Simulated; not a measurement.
# C3H6O: harmonic frequencies at the relaxed geometry

Wanted for C3H6O: harmonic frequencies at the relaxed geometry. SMILES: CC(=O)C.

Computed with an electronic-structure code through its Python package. Level of theory: B3LYP/6-31G*.

**What was measured.**

The most precise data for acetone, $\mathrm{CH_3C(O)CH_3}$, are its rotational constants. For the ground vibrational state of the main isotopologue, $A = 10165.21778(28)$, $B = 8515.16307(25)$ and $C = 4910.19878(21)$ MHz, quoted from earlier work [2]. For $\mathrm{^{13}CH_3C(O)CH_3}$, millimetre and submillimetre absorption of an enriched gas sample gave $A = 10083.03346(8)$, $B = 8277.506507(96)$ and $C = 4811.468723(58)$ MHz, in a fit reaching 1100 GHz [2]. Both sets come from the ERHAM internal-rotation model in A-reduction, with standard errors in parentheses [2]. The substitution lowers $A$, $B$ and $C$ by 82.2, 237.7 and 98.7 MHz; a calculated geometry should reproduce these differences closely, with no change in its electronic energy surface.

Two torsionally excited states of the main isotopologue were fitted from room-temperature spectra; the constants are effective ones, and the authors advise caution with the excited-state model [1]. For $v_{12}=1$, $A = 10177.0066(33)$, $B = 8502.9735(21)$ and $C = 4910.3451(15)$ MHz [1]. For $v_{17}=1$, $A = 10191.123(98)$ and $B = 8480.859(81)$ MHz [1]. Relative to the ground state, $A$ rises by 11.8 and 25.9 MHz and $B$ falls by 12.2 and 34.3 MHz, so a single torsional quantum moves these constants by far more than the fitting errors.

The dipole moment is $2.93 \pm 0.03$ D along the $b$ inertial axis, an earlier result that two papers quote [1][2]. As this is the only nonzero component [2], it can be compared directly with a calculated total moment. The effective barrier to methyl internal rotation, derived in earlier work for the main isotopologue, is $249.232\ \mathrm{cm^{-1}}$ [2].

The vibrational data are coarser. Acetone vapour in humid air absorbs near 2970, 1735, 1435, 1365, 1217 and $1092\ \mathrm{cm^{-1}}$, an attribution that rests on a database [4]. A peak at $1738\ \mathrm{cm^{-1}}$, which emerged when 2-propanol was heated over alumina, was assigned to the C=O stretch of acetone [5]. It agrees with the 1735 band to $3\ \mathrm{cm^{-1}}$.

Acetone diluted 1:10 in porous $\mathrm{N_2}$ ice at 11 K, measured by FTIR transmission before irradiation, has its C=O stretch at $1710.9\ \mathrm{cm^{-1}}$ [3]. This is 24 to $27\ \mathrm{cm^{-1}}$ below the gas values, probably because of the surroundings, so the gas values are the better reference for a free molecule. Other bands of the ice include the $\mathrm{CC_2}$ symmetric and antisymmetric stretches at 791.8 and $1229.0\ \mathrm{cm^{-1}}$, $\mathrm{CH_3}$ rocking at 871.3, 897.9 and $1096.8\ \mathrm{cm^{-1}}$, and asymmetric $\mathrm{CH_3}$ stretches at 2970.2 and $3006.3\ \mathrm{cm^{-1}}$ [3]. Bands at 1366.2 and $1419.7\ \mathrm{cm^{-1}}$ are both assigned to symmetric $\mathrm{CH_3}$ deformation [3]; for the second this is unusual, since acetone bands above $1400\ \mathrm{cm^{-1}}$ normally belong to asymmetric deformations.

A static calculation yields equilibrium rotational constants, which differ from the ground-state ones by up to about 1 %, and harmonic wavenumbers, which lie above the observed fundamentals by roughly $30\ \mathrm{cm^{-1}}$ for C=O and by some 4 % for the C–H stretches.

Sources

[1] "Laboratory rotational spectroscopy of isotopic acetone, CH$_3^{13}$C(O)CH$_3$ and $^{13}$CH$_3$C(O)CH$_3$, and astronomical search in Sagittarius B2(N2)" (2019, arXiv:1907.08073)
[2] "LLWP -- A new Loomis-Wood Software at the Example of Acetone-13C1" (2022, arXiv:2207.13953)
[3] "Chemical reactions in the nitrogen-acetone ice induced by cosmic ray analogs: relevance for the Solar System" (2017, arXiv:1712.01829)
[4] "In situ IR spectroscopy data and effect of the operational parameters on the photocatalytic activity of N-doped TiO2" (2019, doi:10.1016/j.dib.2019.103917)
[5] "Na-Influenced Bulk and Surface Properties of the So-Called Iota(ι)-Alumina: Spectroscopy and Microscopy Studies" (2021, doi:10.3389/fchem.2021.633877)

The values used for the comparison:

From a printed reference work, data compilation, for the gas of C3H6O: rotational constant 0.164 cm⁻¹.

The runs below are set against these values where they give the same quantity.

## Step 1: Starting point

Bond lengths: C1–C2 1.505 Å, C2–O3 1.230 Å, C2–C4 1.505 Å, C1–H5 1.093 Å, C1–H6 1.094 Å, C1–H7 1.093 Å, C4–H8 1.093 Å, C4–H9 1.093 Å, C4–H10 1.093 Å. Angles (14 of 15 angles, heavy atoms first): C1–C2–O3 121.6°, C1–C2–C4 116.7°, O3–C2–C4 121.6°, C2–C1–H5 109.6°, C2–C1–H6 109.7°, C2–C1–H7 109.6°, C2–C4–H8 109.7°, C2–C4–H9 109.6°, C2–C4–H10 109.6°, H5–C1–H6 108.9°, H5–C1–H7 110.2°, H6–C1–H7 108.9°, H8–C4–H9 108.9°, H8–C4–H10 108.9°.

The script holds or builds the structure itself.

## Step 2: The code

Input file c3h6o_freq.py:

```python
"""Vibrations of C3H6O."""

import itertools

import dft as az
from ase import Atoms
from ase.data import atomic_numbers, covalent_radii
from ase.thermochemistry import IdealGasThermo
import numpy as np

geometry_ang = [
    ("C", (1.2819, -0.1404, -0.082)),
    ("C", (-0.053, -0.0972, 0.6113)),
    ("O", (-0.158, -0.2897, 1.8216)),
    ("C", (-1.2532, 0.193, -0.2488)),
    ("H", (1.275, -0.9264, -0.8411)),
    ("H", (2.0685, -0.3584, 0.6457)),
    ("H", (1.4863, 0.8287, -0.5437)),
    ("H", (-2.1564, 0.1973, 0.3676)),
    ("H", (-1.3512, -0.5809, -1.014)),
    ("H", (-1.1399, 1.1741, -0.7166)),
]
system = az.Crystal.molecule()
for symbol, xyz in geometry_ang:
    system = system.atom(symbol, xyz)

calc = (
    system.calculation()
    .basis(gaussian="6-31G*")  # the orbital basis, by name
    .functional("b3lyp")
)
symbols = [site.symbol for site in system.cartesian_sites]
start = np.array([site.position_ang for site in system.cartesian_sites], dtype=float)
r = calc.relax(force_tolerance=0.003, max_steps=100).run(threads=1).report
end = np.array(r["positions_ang"])

# pairs closer than 1.2 times the sum of covalent radii, before or after
radius = [covalent_radii[atomic_numbers[s]] for s in symbols]
span = lambda where, i, j: np.linalg.norm(where[i] - where[j])
bonded = [(i, j) for i, j in itertools.combinations(range(len(symbols)), 2) if min(span(start, i, j), span(end, i, j)) < 1.2 * (radius[i] + radius[j])]
print("pair        before    after (A)")
for i, j in bonded:
    print(f"{symbols[i]}{i}-{symbols[j]}{j}".ljust(10), f"{span(start, i, j):8.4f} {span(end, i, j):8.4f}")
for first, second in list(itertools.combinations(bonded, 2)):
    shared = set(first) & set(second)
    if shared and symbols[(j := shared.pop())] != "H":
        i, k = sorted((set(first) | set(second)) - {j})
        u, v = end[i] - end[j], end[k] - end[j]
        angle = np.degrees(np.arccos(np.clip(u @ v / np.linalg.norm(u) / np.linalg.norm(v), -1, 1)))
        print(f"final angle {symbols[i]}{i}-{symbols[j]}{j}-{symbols[k]}{k}: {angle:.2f} deg")

# same settings at the minimum
minimum = az.Crystal.molecule()
for symbol, place in zip(symbols, end):
    minimum = minimum.atom(symbol, place.tolist())
vibrating = (
    minimum.calculation()
    .basis(gaussian="6-31G*")  # atom-centred Gaussian functions
    .functional("b3lyp")
    .phonons(temperatures=(200, 600, 100))
)
vib = vibrating.run(threads=1).report["vibrations"]
sums = vib["harmonic_sums"]
modes = [m["omega_inv_cm"] for m in sums["modes_at_gamma"] if m["rigid_motion"] == "no"]
print("frequencies (1/cm):", " ".join(f"{w:.0f}" for w in modes))
print("imaginary modes:", sum(w < 0 for w in modes), " zero-point energy:", round(sums["zero_point_energy_ev"], 4), "eV")
# rigid rotor and ideal gas, symmetry number taken as one
gas = IdealGasThermo(vib_energies=[w / 8065.544 for w in modes if w > 0], geometry="linear" if len(modes) == 3 * len(symbols) - 5 else "nonlinear",
                     atoms=Atoms(symbols, positions=end), symmetrynumber=1, spin=0.0)
print(f"H(298 K) - E = {gas.get_enthalpy(298.15, verbose=False):.4f} eV")
print(f"S(298 K, 1 bar) = {96485.33 * gas.get_entropy(298.15, 1e5, verbose=False):.1f} J/(mol K) with symmetry number 1")

# all hydrogen replaced by deuterium
heavier = vibrating.phonons(masses={"H": 2.014102}).run(threads=1).report["vibrations"]["harmonic_sums"]
print("deuterated (1/cm):", " ".join(f"{m['omega_inv_cm']:.0f}" for m in heavier["modes_at_gamma"] if m["rigid_motion"] == "no"))
print("zero-point energy falls by", round(sums["zero_point_energy_ev"] - heavier["zero_point_energy_ev"], 4), "eV")
```

## Step 3: What the engine is handed

The engine receives this input (first run):

```yaml
crystal:
  periodic: [false, false, false]
  atoms:
    - { symbol: C, position_ang: [1.2819, -0.1404, -0.082] }
    - { symbol: C, position_ang: [-0.053, -0.0972, 0.6113] }
    - { symbol: O, position_ang: [-0.158, -0.2897, 1.8216] }
    - { symbol: C, position_ang: [-1.2532, 0.193, -0.2488] }
    - { symbol: H, position_ang: [1.275, -0.9264, -0.8411] }
    - { symbol: H, position_ang: [2.0685, -0.3584, 0.6457] }
    - { symbol: H, position_ang: [1.4863, 0.8287, -0.5437] }
    - { symbol: H, position_ang: [-2.1564, 0.1973, 0.3676] }
    - { symbol: H, position_ang: [-1.3512, -0.5809, -1.014] }
    - { symbol: H, position_ang: [-1.1399, 1.1741, -0.7166] }
basis:
  gaussian:
    orbitals: "6-31G*"
hamiltonian:
  xc: b3lyp
relax:
  f_tol: 0.003
  max_steps: 100
```

## Step 4: Running it

The run is started by

```sh
python c3h6o_freq.py
```

What it wrote:

```text
pair        before    after (A)
C0-C1        1.5048   1.5206
C0-H4        1.0927   1.0974
C0-H5        1.0935   1.0917
C0-H6        1.0927   1.0974
C1-O2        1.2300   1.2157
C1-C3        1.5048   1.5206
C3-H7        1.0935   1.0917
C3-H8        1.0927   1.0974
C3-H9        1.0928   1.0974
final angle C1-C0-H4: 110.51 deg
final angle C1-C0-H5: 109.84 deg
final angle C1-C0-H6: 110.51 deg
final angle C0-C1-O2: 121.75 deg
final angle C0-C1-C3: 116.51 deg
final angle H4-C0-H5: 109.57 deg
final angle H4-C0-H6: 106.79 deg
final angle H5-C0-H6: 109.57 deg
final angle O2-C1-C3: 121.75 deg
final angle C1-C3-H7: 109.84 deg
final angle C1-C3-H8: 110.51 deg
final angle C1-C3-H9: 110.51 deg
final angle H7-C3-H8: 109.57 deg
final angle H7-C3-H9: 109.57 deg
final angle H8-C3-H9: 106.79 deg
frequencies (1/cm): 52 138 377 487 532 786 895 897 1096 1131 1245 1411 1413 1490 1495 1499 1516 1823 3044 3051 3100 3107 3165 3166
imaginary modes: 0  zero-point energy: 2.2885 eV
H(298 K) - E = 2.4608 eV
S(298 K, 1 bar) = 305.1 J/(mol K) with symmetry number 1
deuterated (1/cm): 37 102 316 405 479 682 697 721 906 991 1035 1073 1077 1081 1092 1119 1257 1815 2189 2194 2293 2300 2346 2348
zero-point energy falls by 0.5184 eV
```

It took 2.8 min on 1 thread of Intel Xeon Platinum 8488C (Sapphire Rapids), shared host; peak memory 0.27 GiB.

## Step 5: What changed from run to run

The engine's inputs for the other runs:

Run 2, against run 1:

```diff
@@ -4,10 +4,10 @@
-    - { symbol: C, position_ang: [1.2819, -0.1404, -0.082] }
-    - { symbol: C, position_ang: [-0.053, -0.0972, 0.6113] }
-    - { symbol: O, position_ang: [-0.158, -0.2897, 1.8216] }
-    - { symbol: C, position_ang: [-1.2532, 0.193, -0.2488] }
-    - { symbol: H, position_ang: [1.275, -0.9264, -0.8411] }
-    - { symbol: H, position_ang: [2.0685, -0.3584, 0.6457] }
-    - { symbol: H, position_ang: [1.4863, 0.8287, -0.5437] }
-    - { symbol: H, position_ang: [-2.1564, 0.1973, 0.3676] }
-    - { symbol: H, position_ang: [-1.3512, -0.5809, -1.014] }
-    - { symbol: H, position_ang: [-1.1399, 1.1741, -0.7166] }
+    - { symbol: C, position_ang: [1.2926501818353144, -0.14381615069587747, -0.06952636989169686] }
+    - { symbol: C, position_ang: [-0.054956843838323534, -0.10078163122379337, 0.6335249901883603] }
+    - { symbol: O, position_ang: [-0.15871925854156663, -0.29105054197426405, 1.8297282222439084] }
+    - { symbol: C, position_ang: [-1.2659810728421175, 0.19273126090489254, -0.23793838207111562] }
+    - { symbol: H, position_ang: [1.2924646071272479, -0.9105668659181856, -0.8546102447514093] }
+    - { symbol: H, position_ang: [2.0810558442959235, -0.36118868168354734, 0.653672955558214] }
+    - { symbol: H, position_ang: [1.4999891710377187, 0.8145273584167454, -0.5623320326902358] }
+    - { symbol: H, position_ang: [-2.170160102999733, 0.19796803374785213, 0.3738495511645405] }
+    - { symbol: H, position_ang: [-1.3620651414278202, -0.5613878494631942, -1.0293519242280416] }
+    - { symbol: H, position_ang: [-1.1542773846466439, 1.163665067889372, -0.7370167655225238] }
@@ -19,3 +19,5 @@
-relax:
-  f_tol: 0.003
-  max_steps: 100
+phonons:
+  temperatures:
+    t_min: 200.0
+    t_max: 600.0
+    t_step: 100.0
```

Run 3, against run 1:

```diff
@@ -4,10 +4,10 @@
-    - { symbol: C, position_ang: [1.2819, -0.1404, -0.082] }
-    - { symbol: C, position_ang: [-0.053, -0.0972, 0.6113] }
-    - { symbol: O, position_ang: [-0.158, -0.2897, 1.8216] }
-    - { symbol: C, position_ang: [-1.2532, 0.193, -0.2488] }
-    - { symbol: H, position_ang: [1.275, -0.9264, -0.8411] }
-    - { symbol: H, position_ang: [2.0685, -0.3584, 0.6457] }
-    - { symbol: H, position_ang: [1.4863, 0.8287, -0.5437] }
-    - { symbol: H, position_ang: [-2.1564, 0.1973, 0.3676] }
-    - { symbol: H, position_ang: [-1.3512, -0.5809, -1.014] }
-    - { symbol: H, position_ang: [-1.1399, 1.1741, -0.7166] }
+    - { symbol: C, position_ang: [1.2926501818353144, -0.14381615069587747, -0.06952636989169686] }
+    - { symbol: C, position_ang: [-0.054956843838323534, -0.10078163122379337, 0.6335249901883603] }
+    - { symbol: O, position_ang: [-0.15871925854156663, -0.29105054197426405, 1.8297282222439084] }
+    - { symbol: C, position_ang: [-1.2659810728421175, 0.19273126090489254, -0.23793838207111562] }
+    - { symbol: H, position_ang: [1.2924646071272479, -0.9105668659181856, -0.8546102447514093] }
+    - { symbol: H, position_ang: [2.0810558442959235, -0.36118868168354734, 0.653672955558214] }
+    - { symbol: H, position_ang: [1.4999891710377187, 0.8145273584167454, -0.5623320326902358] }
+    - { symbol: H, position_ang: [-2.170160102999733, 0.19796803374785213, 0.3738495511645405] }
+    - { symbol: H, position_ang: [-1.3620651414278202, -0.5613878494631942, -1.0293519242280416] }
+    - { symbol: H, position_ang: [-1.1542773846466439, 1.163665067889372, -0.7370167655225238] }
@@ -19,3 +19,7 @@
-relax:
-  f_tol: 0.003
-  max_steps: 100
+phonons:
+  temperatures:
+    t_min: 200.0
+    t_max: 600.0
+    t_step: 100.0
+  masses:
+    - { species: H, mass: 2.014102 }
```

Lines on the test bed's own set-up are left out of the output.

A comment line of the script is reworded here; the code is as run.

## Step 6: The engine's runs

One row for each of the 3 runs:

```csv
run,kind of run,energy from run 1 (eV),SCF cycles in all,CPU time (s)
1,relaxation,0.0000,47,10
2,phonons,0.0000,354,79
3,phonons,0.0000,354,79
```

## Step 7: The relaxation of run 1, step by step

Step by step:

```
step  energy from step 1 (eV)  largest force component (eV/Å)
   1                   0.0000                          1.4627
   2                  -0.0289                          0.4771
   3                  -0.0318                          0.0244
   4                  -0.0318                          0.0083
   5                  -0.0318                          0.0006
```

Step 1 is the start.

Before: Bond lengths: C1–C2 1.505 Å, C2–O3 1.230 Å, C2–C4 1.505 Å, C1–H5 1.093 Å, C1–H6 1.094 Å, C1–H7 1.093 Å, C4–H8 1.093 Å, C4–H9 1.093 Å, C4–H10 1.093 Å. Angles (14 of 15 angles, heavy atoms first): C1–C2–O3 121.6°, C1–C2–C4 116.7°, O3–C2–C4 121.6°, C2–C1–H5 109.6°, C2–C1–H6 109.7°, C2–C1–H7 109.6°, C2–C4–H8 109.7°, C2–C4–H9 109.6°, C2–C4–H10 109.6°, H5–C1–H6 108.9°, H5–C1–H7 110.2°, H6–C1–H7 108.9°, H8–C4–H9 108.9°, H8–C4–H10 108.9°.

After: Bond lengths: C1–C2 1.521 Å, C2–O3 1.216 Å, C2–C4 1.521 Å, C1–H5 1.097 Å, C1–H6 1.092 Å, C1–H7 1.097 Å, C4–H8 1.092 Å, C4–H9 1.097 Å, C4–H10 1.097 Å. Angles (14 of 15 angles, heavy atoms first): C1–C2–O3 121.7°, C1–C2–C4 116.5°, O3–C2–C4 121.7°, C2–C1–H5 110.5°, C2–C1–H6 109.8°, C2–C1–H7 110.5°, C2–C4–H8 109.8°, C2–C4–H9 110.5°, C2–C4–H10 110.5°, H5–C1–H6 109.6°, H5–C1–H7 106.8°, H6–C1–H7 109.6°, H8–C4–H9 109.6°, H8–C4–H10 109.6°.

## Step 8: Harmonic frequencies

Frequencies (cm⁻¹; negative: imaginary): 52, 138, 377, 487, 532, 786, 895, 897, 1096, 1131, 1245, 1411, 1413, 1490, 1495, 1499, 1516, 1823, 3044, 3051, 3100, 3107, 3165, 3166.

## Step 9: Summary of results

| quantity | value |
| --- | --- |
| runs compared | 3 |
| highest frequency | 3166 cm⁻¹ |
| imaginary modes | 0 |
| zero-point energy | 2.289 eV |

**Reading.** In CPU time, run 3 cost about 7.6 times as much as run 1. The relaxed geometry gives a rotational constant C of 0.16266 cm⁻¹ for the commonest isotopes; measured is 0.164 cm⁻¹ (a printed reference work, data compilation), a miss of -0.8 %. Ground-state constants hold zero-point motion. Run 1: After 4 moves the largest shift is 0.027 Å. All frequencies are real, so the geometry is a minimum. The values are harmonic; measured fundamentals also hold anharmonic shifts, mostly downward for stretches. Reading the output:
- The frequencies are harmonic and unscaled, in a modest basis. The result belongs to the one conformer reached from this start, and soft torsions count as harmonic oscillators.
- b3lyp holds the VWN-RPA fit, as in Gaussian; the form of ORCA and Turbomole is b3lyp5.
- The entropy takes a symmetry number of 1; a symmetric molecule's is lower by R ln(sigma).
